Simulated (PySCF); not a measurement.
**One shape, several levels: HNO2 (SMILES O=NO)**

Wanted: a comparison of 6 runs (B2PLYP/STO-6G, PBE0/STO-6G, SVWN5/STO-6G, UPBE0/STO-6G, r2SCAN/STO-6G, CCSDT(Q)/STO-6G) of HNO2. 

The results are computed with PySCF 2.14.0.

5 further runs of the same task are left out: 2 that didn't finish, 3 set aside as unsound or not needed.

**What is known from experiment.**

Nitrous acid has planar trans and cis conformers, which need separate calculations. For the ideal gas at 0 K, a reference work gives formation enthalpies from the elements of $-17.37 \pm 0.32$ kcal/mol (trans) and $-16.85 \pm 0.32$ kcal/mol (cis) [1]. Another compilation gives $-78.66$ and $-76.57$ kJ/mol, respectively, for the gas [2]; these fit room temperature rather than 0 K, since the thermal shift makes the formation enthalpy more negative by roughly 6 kJ/mol. Both place trans lower, by $0.52$ kcal/mol [1] and $2.09$ kJ/mol [2]. Zero-point energy makes the 0 K formation enthalpies less negative than static reaction energies, by roughly 5 kcal/mol. The total dipole moment of the gas-phase cis conformer is compiled as $1.423$ D [4].

Infrared spectra were taken at 11 K in solid argon, on material sublimed from electron-irradiated ice and redeposited with the argon; both conformers were identified by comparison with literature band positions [3]. The trans lines include the O–H stretch at $3568.4$ cm$^{-1}$, the N=O stretch at $1688.1$ cm$^{-1}$ and, as the lower member of a close pair, the N–O–H bend at $1263.8$ cm$^{-1}$ [3]. For cis, the N=O stretch lies at $1632.8$ cm$^{-1}$ and the N–O stretch at $850.2$ cm$^{-1}$ [3]. These are anharmonic fundamentals of a molecule held in a matrix. A harmonic calculation should place the O–H stretch higher, by roughly 200 cm$^{-1}$, mostly through anharmonicity, with a smaller contribution from the lowering of this mode by argon.

Sources

[1] a printed reference work, on enthalpies of formation of small gas molecules
[2] a printed reference work, on thermochemical data and chemical exergy of inorganic compounds
[3] "VIZSLA -- Versatile Ice Zigzag Sublimation Setup for Laboratory Astrochemistry" (2021, arXiv:2107.00445)
[4] a printed reference work, on electric dipole moments of small molecules

The runs below aren't set against these values.

**1. Starting point**

HNO2: 4 atoms, total charge 0, spin state singlet. As SMILES, `O=NO`. The N2–O3 distance was set to 2.507 Å, away from the relaxed value. At this shape a bond of the SMILES string is far longer than usual.

Bond lengths: O1–N2 1.181 Å, O3–H4 0.968 Å.

**2. A single-point energy at B2PLYP/STO-6G (run 1)**

File input.py:

```python
from pyscf import gto, dft, mp

mol = gto.M(
    atom='O 0.965969 -0.616180 2.185428; N 0.860579 -1.073290 1.101398; O -0.357270 0.415910 -0.505360; H -0.386730 -0.050180 -1.353230',
    verbose=3,
    max_memory=1860,
    spin=0,
    basis='sto-6g',
)

myscf = dft.RKS(mol, xc='0.53*HF + 0.47*B88, 0.73*LYP')
myscf.conv_tol = 1e-10
myscf.grids.level = 5
myscf.kernel()
if not myscf.converged:
    myscf = myscf.newton().run(myscf.mo_coeff, myscf.mo_occ)

pt = mp.MP2(myscf, frozen=3).run()
etot = myscf.e_tot + 0.27 * pt.e_corr
print('PT2 part  %.8f' % (0.27 * pt.e_corr))
print('Final energy', etot)
```

The run is started by

```
$ OMP_NUM_THREADS=1 python input.py
```

The program printed:

```text
converged SCF energy = -204.342532952216
E(RMP2) = -204.822897768985  E_corr = -0.480364816769405
E(SCS-RMP2) = -204.863195153978  E_corr = -0.520662201762464
PT2 part  -0.12969850
Final energy -204.47223145274333
```

Wall time 6 s (1 thread of Arm Neoverse V1, shared host); peak memory 0.18 GiB.

**3. A single-point energy at PBE0/STO-6G (run 2)**

File run.py:

```python
from pyscf import gto, dft

mol = gto.M(
    atom='''
O    0.965969  -0.616180   2.185428
N    0.860579  -1.073290   1.101398
O   -0.357270   0.415910  -0.505360
H   -0.386730  -0.050180  -1.353230
''',
    max_memory=1860,
    spin=0,
    verbose=3,
    basis='sto-6g',
)

ks = dft.RKS(mol, xc='pbe0')
ks.grids.level = 5
ks.conv_tol = 1e-10
ks.kernel()
if not ks.converged:
    ks = ks.newton().run(ks.mo_coeff, ks.mo_occ)

e_tot = ks.e_tot
print('E = %.10f Eh' % e_tot)
```

The run is started by

```
$ OMP_NUM_THREADS=1 python run.py
```

The program printed:

```text
converged SCF energy = -204.513375187011
E = -204.5133751870 Eh
```

It took 4.8 s on 1 thread of Arm Neoverse V1, shared host; peak memory 0.18 GiB.

Runs 3 to 5 aren't shown in full; the table further down has their settings and results.

**4. A single-point energy at CCSDT(Q)/STO-6G (run 6)**

File run.py:

```python
from pyscf import gto, cc

mol = gto.M(
    atom='''
O      0.965969    -0.616180     2.185428
N      0.860579    -1.073290     1.101398
O     -0.357270     0.415910    -0.505360
H     -0.386730    -0.050180    -1.353230
''',
    spin=0,
    basis='sto-6g',
    verbose=4,
    max_memory=1860,
)

mf = mol.RHF()
mf.conv_tol = 1e-10
mf.kernel()
if not mf.converged:
    mf = mf.newton().run(mf.mo_coeff, mf.mo_occ)

mycc = cc.CCSDT(mf, frozen=3)
mycc.kernel()
e_bracket, e_q = mycc.ccsdt_q()
e_final = mycc.e_tot + e_q
print(f'total energy: {e_final:.8f} hartree')
```

The run is started by

```
$ OMP_NUM_THREADS=1 python run.py
```

The program printed:

```text
PySCF version 2.14.0

[... 86 lines left out ...]
converged SCF energy = -203.6210963715
[... 16 lines left out ...]
WARN: A large `blksize` is being used, which may cause large memory consumption
[... 12 lines left out ...]
Init t2, MP2 energy = -203.942091539919  E_corr(MP2) -0.320995168419
[... 28 lines left out ...]
RCCSDT converged
[... 5 lines left out ...]
total energy: -204.00994013 hartree
```

Run time: 4.2 s. Hardware: 1 thread of Arm Neoverse V1, shared host; peak memory 0.12 GiB.

**5. The series**

| run | level | frozen core orbitals | follow instability | energy (Eh) | dipole moment (D) of the reference | HOMO energy (eV) | LUMO energy (eV) | wall time |
| --- | --- | --- | --- | --- | --- | --- | --- | --- |
| 1 | B2PLYP/STO-6G | 3 | – | -204.472231 | 1.32 | -4.03 | 0.27 | 6 s |
| 2 | PBE0/STO-6G | – | – | -204.513375 | 1.35 | -3.32 | -0.88 | 4.8 s |
| 3 | SVWN5/STO-6G | – | – | -203.194193 | 0.91 | -1.86 | -1.56 | 6.3 s |
| 4 | UPBE0/STO-6G | – | yes | -204.574883 | 0.82 | -3.78 | -0.09 | 25 s |
| 5 | r2SCAN/STO-6G | – | – | -204.683844 | 1.14 | -2.18 | -1.86 | 13 s |
| 6 | CCSDT(Q)/STO-6G | 3 | – | -204.009940 | 1.39 | -5.10 | 2.10 | 4.2 s |

**6. Summary of results**

```
                                          quantity          value
                               run 6: total energy  -204.00994 Eh
       run 6: dipole moment (Hartree–Fock density)         1.39 D
        run 6: HOMO energy (Hartree–Fock orbitals)       -5.10 eV
        run 6: LUMO energy (Hartree–Fock orbitals)        2.10 eV
      run 6: HOMO–LUMO gap (Hartree–Fock orbitals)        7.19 eV
run 6: correlation energy (3 core orbitals frozen)     -388.8 mEh
                              run 6: T1 diagnostic          0.025
```

What this shows: Over runs 1, 2, 3, 4, 5 the dipole moment (its size) runs from 0.82 D (UPBE0/STO-6G) to 1.35 D (PBE0/STO-6G). Over runs 1, 2, 3, 4, 5 the HOMO–LUMO gap runs from 0.30 eV (SVWN5/STO-6G) to 4.30 eV (B2PLYP/STO-6G). A double hybrid's value is that of its SCF part. Totals of different functionals can't be ranked against each other. In runs 1, 2, 3, 4, 5, 6 the basis is minimal, so the values are rough. In runs 1, 2, 3, 5 a closed-shell determinant meets a far-stretched bond, which it describes badly. Spin contamination of the reference: run 4 ⟨S²⟩ = 0.94. Where it is this large, the reference is a mixture of spin states, and values that rest on it are in doubt. All runs together took 59 s, the longest 25 s.
